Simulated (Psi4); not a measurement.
**HO2 (SMILES [O]O): UM06-L/cc-pVDZ (sweep point 4)**

Aim: the vertical ionisation energy of HO2 at UM06-L/cc-pVDZ (sweep point 4), from 2 runs. 

The results are computed with Psi4 1.11.

4 further runs of the same task are left out: 4 set aside as unsound or not needed.

**Experimental background.**

Laser magnetic resonance on the gaseous radical gives the rotational constants. An early determination, taken from a reference work, has A = 20.358 ± 0.003 cm⁻¹, B = 1.1179 ± 0.0008 cm⁻¹ and C = 1.0567 ± 0.0005 cm⁻¹ [3].

Matrix-isolation spectroscopy gives the vibrational fundamentals. A reference work lists the O–H stretch at 3414 cm⁻¹, the bend at 1389 cm⁻¹ and the O–O stretch at 1101 cm⁻¹ [8]. Infrared spectra of carbon-doped solid argon at 10 K, irradiated with vacuum-ultraviolet light, show a band at 1388.5 cm⁻¹ that is assigned to HOO and labelled ν₁ [7]. Its position is that of the bend, usually numbered ν₂. The O–H stretch needs the most care in a comparison: a harmonic calculation on the free molecule should lie higher by roughly 250 cm⁻¹, mostly through anharmonicity, with a matrix shift of some 20 cm⁻¹ included.

Electron spectroscopy of the gas gives a vertical ionisation energy of 11.5 eV for the outermost valence shell [1]. Another reference work gives a first ionisation energy of 11.35 ± 0.01 eV [2]. The lower figure is what would be expected of an adiabatic threshold, so the two need not conflict.

Thermochemical compilations give the enthalpy of formation of the gas from the elements. One evaluation has 15.2 kJ/mol at 0 K and 12.3 kJ/mol at 298 K [4]. An older 298 K value of 13.8 ± 3.3 kJ/mol [6] agrees with the latter within its uncertainty, whereas another old value, 22.2 ± 8 kJ/mol [5], is too high. Zero-point motion raises the 0 K enthalpy by roughly 15 kJ/mol over a purely electronic reaction energy, because the radical holds more zero-point energy than the H₂ and O₂ from which it is formed.

Sources

[1] a printed reference work, on molecular photoionization in astrophysics and aeronomy
[2] a printed reference work, on ionisation energies of gas-phase atoms and small molecules
[3] a printed reference work, on laser magnetic resonance spectra of gaseous free radicals
[4] a printed reference work, on gas-phase enthalpies of formation of atmospheric species
[5] a printed reference work, on heats of formation of free radicals
[6] a printed reference work, on standard thermodynamic properties of minerals and gases
[7] "Laboratory experiments on the low temperature formation of carbonaceous grains in the ISM" (2017, arXiv:1710.08445)
[8] a printed reference work, on vibrational frequencies of small inorganic molecules

The runs below aren't set against these values.

## 1. Starting point

HO2: 3 atoms, total charge 0, spin state doublet. SMILES: `[O]O`. Geometry: relaxed at GFN2-xTB.

Bond lengths: O1–O2 1.302 Å, O2–H3 0.983 Å. Angles: O1–O2–H3 108.4°.

## 2. A single-point energy at UM06-L/cc-pVDZ (sweep point 4)

ho2.dat

```
memory 1.6 GB

molecule mol {
  0 2
  O     -0.69250904     1.79053440    -0.17795551
  O     -0.45317522    -0.65490349    -0.31832437
  H      1.14568426    -1.13563091     0.49627987
  units bohr
  symmetry c1
}

set basis cc-pVDZ
set reference uks
set puream true
set scf_type pk
set dft_radial_points 50
set dft_spherical_points 194
set maxiter 150

energy("m06-l")
print_variables()
```

Launch:

```
$ psi4 -n 1 ho2.dat ho2.out
```

ho2.out:

```text
Psi4 1.11 release

   => Loading Basis Set <=

    Name: CC-PVDZ
    Role: ORBITAL
    Keyword: BASIS

         ---------------------------------------------------------
                                   SCF
                              UKS Reference
                        1 Threads,   1525 MiB Core
         ---------------------------------------------------------

  ==> Geometry <==

    Molecular point group: c1
    Full point group: Cs

    Geometry (in Bohr), charge = 0, multiplicity = 2:

       Center              X                  Y                   Z               Mass
    ------------   -----------------  -----------------  -----------------  -----------------
         O           -0.128674795976     1.280745533247     0.000000000000    15.994914619570
         O            0.014720956634    -1.176201398665    -0.000000000000    15.994914619570
         H            1.808530124343    -1.659191281371    -0.000000000000     1.007825032230

  Running in c1 symmetry.

  Rotational constants: A =     21.23487  B =      1.16061  C =      1.10046 [cm^-1]
  Rotational constants: A = 636605.38945  B =  34794.25012  C =  32991.09181 [MHz]
  Nuclear repulsion =   32.582963938288088

  Charge       = 0
  Multiplicity = 2
  Electrons    = 17
  Nalpha       = 9
  Nbeta        = 8

  ==> Algorithm <==

  SCF Algorithm Type is PK.
  DIIS enabled.
  MOM disabled.
  Fractional occupation disabled.
  Guess Type is SAD.
  Energy threshold   = 1.00e-06
  Density threshold  = 1.00e-06
  Integral threshold = 1.00e-12

  ==> Primary Basis <==

  Basis Set: CC-PVDZ
    Blend: CC-PVDZ
    Number of shells: 15
    Number of basis functions: 33
    Number of Cartesian functions: 35
    Spherical Harmonics?: true
    Max angular momentum: 2

  ==> DFT Potential <==

   => LibXC <=

    Version 7.1.2

   => Composite Functional: M06-L <=

    M06-L Meta-GGA XC Functional

    Deriv               =              1
    GGA                 =           TRUE
    Meta                =           TRUE

    Exchange Hybrid     =          FALSE
    MP2 Hybrid          =          FALSE

   => Exchange Functionals <=

    1.0000   XC_MGGA_X_M06_L

   => Correlation Functionals <=

    1.0000   XC_MGGA_C_M06_L

   => LibXC Density Thresholds  <==

    XC_MGGA_C_M06_L:  1.00E-12
    XC_MGGA_X_M06_L:  1.00E-15

   => Molecular Quadrature <=

    Radial Scheme          =       TREUTLER
    Pruning Scheme         =           NONE
    Nuclear Scheme         =       TREUTLER

    Blocking Scheme        =         OCTREE
    BS radius alpha        =              1
    Pruning alpha          =              1
    Radial Points          =             50
    Spherical Points       =            194
    Total Points           =          28596
    Total Blocks           =            273
    Max Points             =            256
    Max Functions          =             33
    Weights Tolerance      =       1.00E-15

  ==> Integral Setup <==

  Using in-core PK algorithm.
   Calculation information:
      Number of atoms:                   3
      Number of AO shells:              15
      Number of primitives:             49
      Number of atomic orbitals:        35
      Number of basis functions:        33

      Integral cutoff                 1.00e-12
      Number of threads:                 1

  Performing in-core PK
  Using 315282 doubles for integral storage.
  We computed 7260 shell quartets total.
  Whereas there are 7260 unique shell quartets.

  ==> DiskJK: Disk-Based J/K Matrices <==

    J tasked:                  Yes
    K tasked:                   No
    wK tasked:                  No
    Memory [MiB]:             1075
    Schwarz Cutoff:          1E-12

  Cached 100.0% of DFT collocation blocks in 0.067 [GiB].

  Minimum eigenvalue in the overlap matrix is 2.1445098179E-02.
  Reciprocal condition number of the overlap matrix is 6.3345797628E-03.
    Using symmetric orthogonalization.

  ==> Pre-Iterations <==

  SCF Guess: Superposition of Atomic Densities via on-the-fly atomic UHF (no occupation information).

   -------------------------
    Irrep   Nso     Nmo
   -------------------------
     A         33      33
   -------------------------
    Total      33      33
   -------------------------

  ==> Iterations <==

                        Total Energy        Delta E     RMS |[F,P]|

   @UKS iter SAD:  -150.54420026415957   -1.50544e+02   0.00000e+00
   @UKS iter   1:  -150.85301908728650   -3.08819e-01   1.00793e-02 ADIIS/DIIS
   @UKS iter   2:  -150.84447838878168    8.54070e-03   1.09727e-02 ADIIS/DIIS
   @UKS iter   3:  -150.89482461918811   -5.03462e-02   3.09660e-03 ADIIS/DIIS
   @UKS iter   4:  -150.89727473902462   -2.45012e-03   2.05552e-03 ADIIS/DIIS
   @UKS iter   5:  -150.89893352847520   -1.65879e-03   2.13772e-04 ADIIS/DIIS
   @UKS iter   6:  -150.89895475827512   -2.12298e-05   3.90230e-05 DIIS
   @UKS iter   7:  -150.89895566215677   -9.03882e-07   6.16518e-06 DIIS
   @UKS iter   8:  -150.89895568893408   -2.67773e-08   1.78658e-06 DIIS
   @UKS iter   9:  -150.89895569151645   -2.58237e-09   4.64141e-07 DIIS
  Energy and wave function converged.

  ==> Post-Iterations <==

   Electrons on quadrature grid:
      Nalpha   =    9.0000032707 ; deviation = 3.271e-06
      Nbeta    =    8.0000000607 ; deviation = 6.068e-08
      Ntotal   =   17.0000033314 ; deviation = 3.331e-06

   @Spin Contamination Metric:   2.956873005E-03
   @S^2 Expected:                7.500000000E-01
   @S^2 Observed:                7.529568730E-01
   @S   Expected:                5.000000000E-01
   @S   Observed:                5.000000000E-01

    Orbital Energies [Eh]
    ---------------------

    Alpha Occupied:

       1A    -19.096025     2A    -19.046911     3A     -1.179781
       4A     -0.839094     5A     -0.527034     6A     -0.448369
       7A     -0.439214     8A     -0.244219     9A     -0.243091

    Alpha Virtual:

      10A      0.025196    11A      0.108771    12A      0.511799
      13A      0.814742    14A      0.827727    15A      0.887424
      16A      0.906867    17A      0.933692    18A      0.995287
      19A      1.264224    20A      1.268651    21A      1.430698
      22A      1.733756    23A      2.012407    24A      2.125481
      25A      2.360920    26A      2.509598    27A      2.525928
      28A      2.599181    29A      2.839718    30A      3.138250
      31A      3.232081    32A      3.540783    33A      3.856312

    Beta Occupied:

       1A    -19.086529     2A    -19.028219     3A     -1.150048
       4A     -0.793679     5A     -0.507837     6A     -0.420806
       7A     -0.384044     8A     -0.215883

    Beta Virtual:

       9A     -0.141857    10A      0.029861    11A      0.131333
      12A      0.511001    13A      0.823364    14A      0.870438
      15A      0.896923    16A      0.911951    17A      0.995038
      18A      1.003019    19A      1.268856    20A      1.280034
      21A      1.441587    22A      1.756257    23A      2.019200
      24A      2.169477    25A      2.370591    26A      2.565690
      27A      2.601812    28A      2.649229    29A      2.875211
      30A      3.205601    31A      3.247756    32A      3.556023
      33A      3.870814

    Final Occupation by Irrep:
              A
    DOCC [     8 ]
    SOCC [     1 ]
    NA   [     9 ]
    NB   [     8 ]

  @UKS Final Energy:  -150.89895569151645

   => Energetics <=

    Nuclear Repulsion Energy =             32.5829639382880885
    One-Electron Energy =                -272.0031503230590033
    Two-Electron Energy =                 105.9754837682177993
    DFT Exchange-Correlation Energy =     -17.4542530749633187
    Empirical Dispersion Energy =           0.0000000000000000
    VV10 Nonlocal Energy =                  0.0000000000000000
    Total Energy =                       -150.8989556915164485

  UHF NO Occupations:
  HONO-2 :    7  A 1.9994796
  HONO-1 :    8  A 1.9994244
  HONO-0 :    9  A 1.0000000
  LUNO+0 :   10  A 0.0005756
  LUNO+1 :   11  A 0.0005204
  LUNO+2 :   12  A 0.0002441
  LUNO+3 :   13  A 0.0000627

Computation Completed

Properties will be evaluated at   0.000000,   0.000000,   0.000000 [a0]

Properties computed using the SCF density matrix

 Multipole Moments:

 ------------------------------------------------------------------------------------
     Multipole            Electronic (a.u.)      Nuclear  (a.u.)        Total (a.u.)
 ------------------------------------------------------------------------------------

 L = 1.  Multiply by 2.5417464519 to convert [e a0] to [Debye]
 Dipole X            :         -0.1955820            0.8968994            0.7013174
 Dipole Y            :          0.2734802           -0.8228382           -0.5493580
 Dipole Z            :         -0.0000000           -0.0000000           -0.0000000
 Magnitude           :                                                    0.8908649

 ------------------------------------------------------------------------------------

	total time  =          1 seconds =       0.02 minutes

  Variable Map:
  ----------------------------------------------------------------------------
  "CURRENT ENERGY"              =>    -150.898955691516
  "CURRENT REFERENCE ENERGY"    =>    -150.898955691516
  "DD SOLVATION ENERGY"         =>       0.000000000000
  "DFT FUNCTIONAL TOTAL ENERGY" =>    -150.898955691516
  "DFT TOTAL ENERGY"            =>    -150.898955691516
  "DFT VV10 ENERGY"             =>       0.000000000000
  "DFT XC ENERGY"               =>     -17.454253074963
  "GRID ELECTRONS ALPHA"        =>       9.000003270720
  "GRID ELECTRONS BETA"         =>       8.000000060684
  "GRID ELECTRONS TOTAL"        =>      17.000003331404
  "NUCLEAR REPULSION ENERGY"    =>      32.582963938288
  "ONE-ELECTRON ENERGY"         =>    -272.003150323059
  "PCM POLARIZATION ENERGY"     =>       0.000000000000
  "PE ENERGY"                   =>       0.000000000000
  "SCF ITERATION ENERGY"        =>    -150.898955691516
  "SCF ITERATIONS"              =>       9.000000000000
  "SCF TOTAL ENERGY"            =>    -150.898955691516
  "TWO-ELECTRON ENERGY"         =>     105.975483768218
  "XC GRID RADIAL POINTS"       =>      50.000000000000
  "XC GRID SPHERICAL POINTS"    =>     194.000000000000
  "XC GRID TOTAL POINTS"        =>   28596.000000000000

  Array Variable Map:
  ----------------------------------------------------------------------------
  "CURRENT DIPOLE"              =>       0.701317415939 ... -0.000000000000 1 by 3
  "SCF DIPOLE"                  =>       0.701317415939 ... -0.000000000000 1 by 3
  "SCF TOTAL ENERGIES"          =>    -150.544200264160 ... -150.898955691516 1 by 10

    Psi4 run time: 0:00:01.16
```

Wall time 1.9 s (1 thread of Intel Xeon 6975P-C (Granite Rapids), shared host); peak memory 0.28 GiB.

## 3. The singlet cation at the same level

job.dat

```
memory 1600 MB

molecule system {
  1 1
  O     -0.69250904     1.79053440    -0.17795551
  O     -0.45317522    -0.65490349    -0.31832437
  H      1.14568426    -1.13563091     0.49627987
  units au
  symmetry c1
}

set basis cc-pVDZ
set reference rks
set puream true
set scf_type pk
set dft_radial_points 50
set dft_spherical_points 194

result, w = energy('m06-l', return_wfn=True)
```

Launch:

```
$ psi4 -i job.dat -o job.out -n 1
```

job.out:

```text
Psi4 1.11 release

   => Loading Basis Set <=

    Name: CC-PVDZ
    Role: ORBITAL
    Keyword: BASIS

         ---------------------------------------------------------
                                   SCF
                              RKS Reference
                        1 Threads,   1525 MiB Core
         ---------------------------------------------------------

  ==> Geometry <==

    Molecular point group: c1
    Full point group: Cs

    Geometry (in Bohr), charge = 1, multiplicity = 1:

       Center              X                  Y                   Z               Mass
    ------------   -----------------  -----------------  -----------------  -----------------
         O           -0.128674795976     1.280745533247     0.000000000000    15.994914619570
         O            0.014720956634    -1.176201398665    -0.000000000000    15.994914619570
         H            1.808530124343    -1.659191281371    -0.000000000000     1.007825032230

  Running in c1 symmetry.

  Rotational constants: A =     21.23487  B =      1.16061  C =      1.10046 [cm^-1]
  Rotational constants: A = 636605.38945  B =  34794.25012  C =  32991.09181 [MHz]
  Nuclear repulsion =   32.582963938288088

  Charge       = 1
  Multiplicity = 1
  Electrons    = 16
  Nalpha       = 8
  Nbeta        = 8

  ==> Algorithm <==

  SCF Algorithm Type is PK.
  DIIS enabled.
  MOM disabled.
  Fractional occupation disabled.
  Guess Type is SAD.
  Energy threshold   = 1.00e-06
  Density threshold  = 1.00e-06
  Integral threshold = 1.00e-12

  ==> Primary Basis <==

  Basis Set: CC-PVDZ
    Blend: CC-PVDZ
    Number of shells: 15
    Number of basis functions: 33
    Number of Cartesian functions: 35
    Spherical Harmonics?: true
    Max angular momentum: 2

  ==> DFT Potential <==

   => LibXC <=

    Version 7.1.2

   => Composite Functional: M06-L <=

    M06-L Meta-GGA XC Functional

    Deriv               =              1
    GGA                 =           TRUE
    Meta                =           TRUE

    Exchange Hybrid     =          FALSE
    MP2 Hybrid          =          FALSE

   => Exchange Functionals <=

    1.0000   XC_MGGA_X_M06_L

   => Correlation Functionals <=

    1.0000   XC_MGGA_C_M06_L

   => LibXC Density Thresholds  <==

    XC_MGGA_C_M06_L:  1.00E-12
    XC_MGGA_X_M06_L:  1.00E-15

   => Molecular Quadrature <=

    Radial Scheme          =       TREUTLER
    Pruning Scheme         =           NONE
    Nuclear Scheme         =       TREUTLER

    Blocking Scheme        =         OCTREE
    BS radius alpha        =              1
    Pruning alpha          =              1
    Radial Points          =             50
    Spherical Points       =            194
    Total Points           =          28596
    Total Blocks           =            273
    Max Points             =            256
    Max Functions          =             33
    Weights Tolerance      =       1.00E-15

  ==> Integral Setup <==

  Using in-core PK algorithm.
   Calculation information:
      Number of atoms:                   3
      Number of AO shells:              15
      Number of primitives:             49
      Number of atomic orbitals:        35
      Number of basis functions:        33

      Integral cutoff                 1.00e-12
      Number of threads:                 1

  Performing in-core PK
  Using 315282 doubles for integral storage.
  We computed 7260 shell quartets total.
  Whereas there are 7260 unique shell quartets.

  ==> DiskJK: Disk-Based J/K Matrices <==

    J tasked:                  Yes
    K tasked:                   No
    wK tasked:                  No
    Memory [MiB]:             1075
    Schwarz Cutoff:          1E-12

  Cached 100.0% of DFT collocation blocks in 0.067 [GiB].

  Minimum eigenvalue in the overlap matrix is 2.1445098179E-02.
  Reciprocal condition number of the overlap matrix is 6.3345797628E-03.
    Using symmetric orthogonalization.

  ==> Pre-Iterations <==

  SCF Guess: Superposition of Atomic Densities via on-the-fly atomic UHF (no occupation information).

   -------------------------
    Irrep   Nso     Nmo
   -------------------------
     A         33      33
   -------------------------
    Total      33      33
   -------------------------

  ==> Iterations <==

                        Total Energy        Delta E     RMS |[F,P]|

   @RKS iter SAD:  -150.54420026415960   -1.50544e+02   0.00000e+00
   @RKS iter   1:  -150.44268709712782    1.01513e-01   5.59102e-03 DIIS/ADIIS
   @RKS iter   2:  -150.43659407834244    6.09302e-03   6.63990e-03 DIIS/ADIIS
   @RKS iter   3:  -150.42207569143406    1.45184e-02   8.72374e-03 DIIS/ADIIS
   @RKS iter   4:  -150.45445618681805   -3.23805e-02   4.33970e-04 DIIS/ADIIS
   @RKS iter   5:  -150.45453390849511   -7.77217e-05   1.29332e-04 DIIS/ADIIS
   @RKS iter   6:  -150.45454171753914   -7.80904e-06   9.91191e-06 DIIS
   @RKS iter   7:  -150.45454176404729   -4.65081e-08   1.45251e-06 DIIS
   @RKS iter   8:  -150.45454176495232   -9.05032e-10   2.69078e-07 DIIS
  Energy and wave function converged.

  ==> Post-Iterations <==

   Electrons on quadrature grid:
      Ntotal   =   15.9999988642 ; deviation = -1.136e-06

    Orbital Energies [Eh]
    ---------------------

    Doubly Occupied:

       1A    -19.579610     2A    -19.555954     3A     -1.618210
       4A     -1.253834     5A     -0.946176     6A     -0.860171
       7A     -0.853798     8A     -0.661781

    Virtual:

       9A     -0.638401    10A     -0.338500    11A     -0.259864
      12A      0.172975    13A      0.451242    14A      0.454632
      15A      0.514541    16A      0.542807    17A      0.588655
      18A      0.633343    19A      0.894473    20A      0.896040
      21A      1.043714    22A      1.344614    23A      1.627834
      24A      1.699159    25A      1.940386    26A      2.083468
      27A      2.116807    28A      2.177848    29A      2.425190
      30A      2.726617    31A      2.810183    32A      3.124196
      33A      3.431741

    Final Occupation by Irrep:
              A
    DOCC [     8 ]
    NA   [     8 ]
    NB   [     8 ]

  @RKS Final Energy:  -150.45454176495232

   => Energetics <=

    Nuclear Repulsion Energy =             32.5829639382880885
    One-Electron Energy =                -264.4226721203235684
    Two-Electron Energy =                  98.3296072207867553
    DFT Exchange-Correlation Energy =     -16.9444408037035892
    Empirical Dispersion Energy =           0.0000000000000000
    VV10 Nonlocal Energy =                  0.0000000000000000
    Total Energy =                       -150.4545417649523245

Computation Completed

Properties will be evaluated at   0.000000,   0.000000,   0.000000 [a0]

Properties computed using the SCF density matrix

 Multipole Moments:

 ------------------------------------------------------------------------------------
     Multipole            Electronic (a.u.)      Nuclear  (a.u.)        Total (a.u.)
 ------------------------------------------------------------------------------------

 L = 1.  Multiply by 2.5417464519 to convert [e a0] to [Debye]
 Dipole X            :         -0.0415850            0.8968994            0.8553144
 Dipole Y            :          0.2461158           -0.8228382           -0.5767224
 Dipole Z            :         -0.0000000           -0.0000000           -0.0000000
 Magnitude           :                                                    1.0315868

 ------------------------------------------------------------------------------------

	total time  =          1 seconds =       0.02 minutes

    Psi4 run time: 0:00:00.92
```

It took 1.7 s on 1 thread of Intel Xeon 6975P-C (Granite Rapids), shared host; peak memory 0.28 GiB.

## 4. Outcome

Level: UM06-L/cc-pVDZ (sweep point 4).

| quantity | value |
| --- | --- |
| doublet HO2: total energy | -150.89896 Eh |
| doublet HO2: dipole moment | 2.26 D |
| doublet HO2: HOMO energy (highest over α and β) | -5.87 eV |
| doublet HO2: LUMO energy (lowest over α and β) | -3.86 eV |
| doublet HO2: ⟨S²⟩ | 0.753 |
| singlet cation: total energy | -150.45454 Eh |
| singlet cation: HOMO energy | -18.01 eV |
| singlet cation: LUMO energy | -17.37 eV |
| singlet cation: HOMO–LUMO gap | 0.64 eV |
| vertical ionisation energy (to the singlet cation) | 12.093 eV |

The vertical ionisation energy comes to 12.09 eV (279 kcal/mol). Only the singlet of the ionised species was computed; a triplet could lie lower.
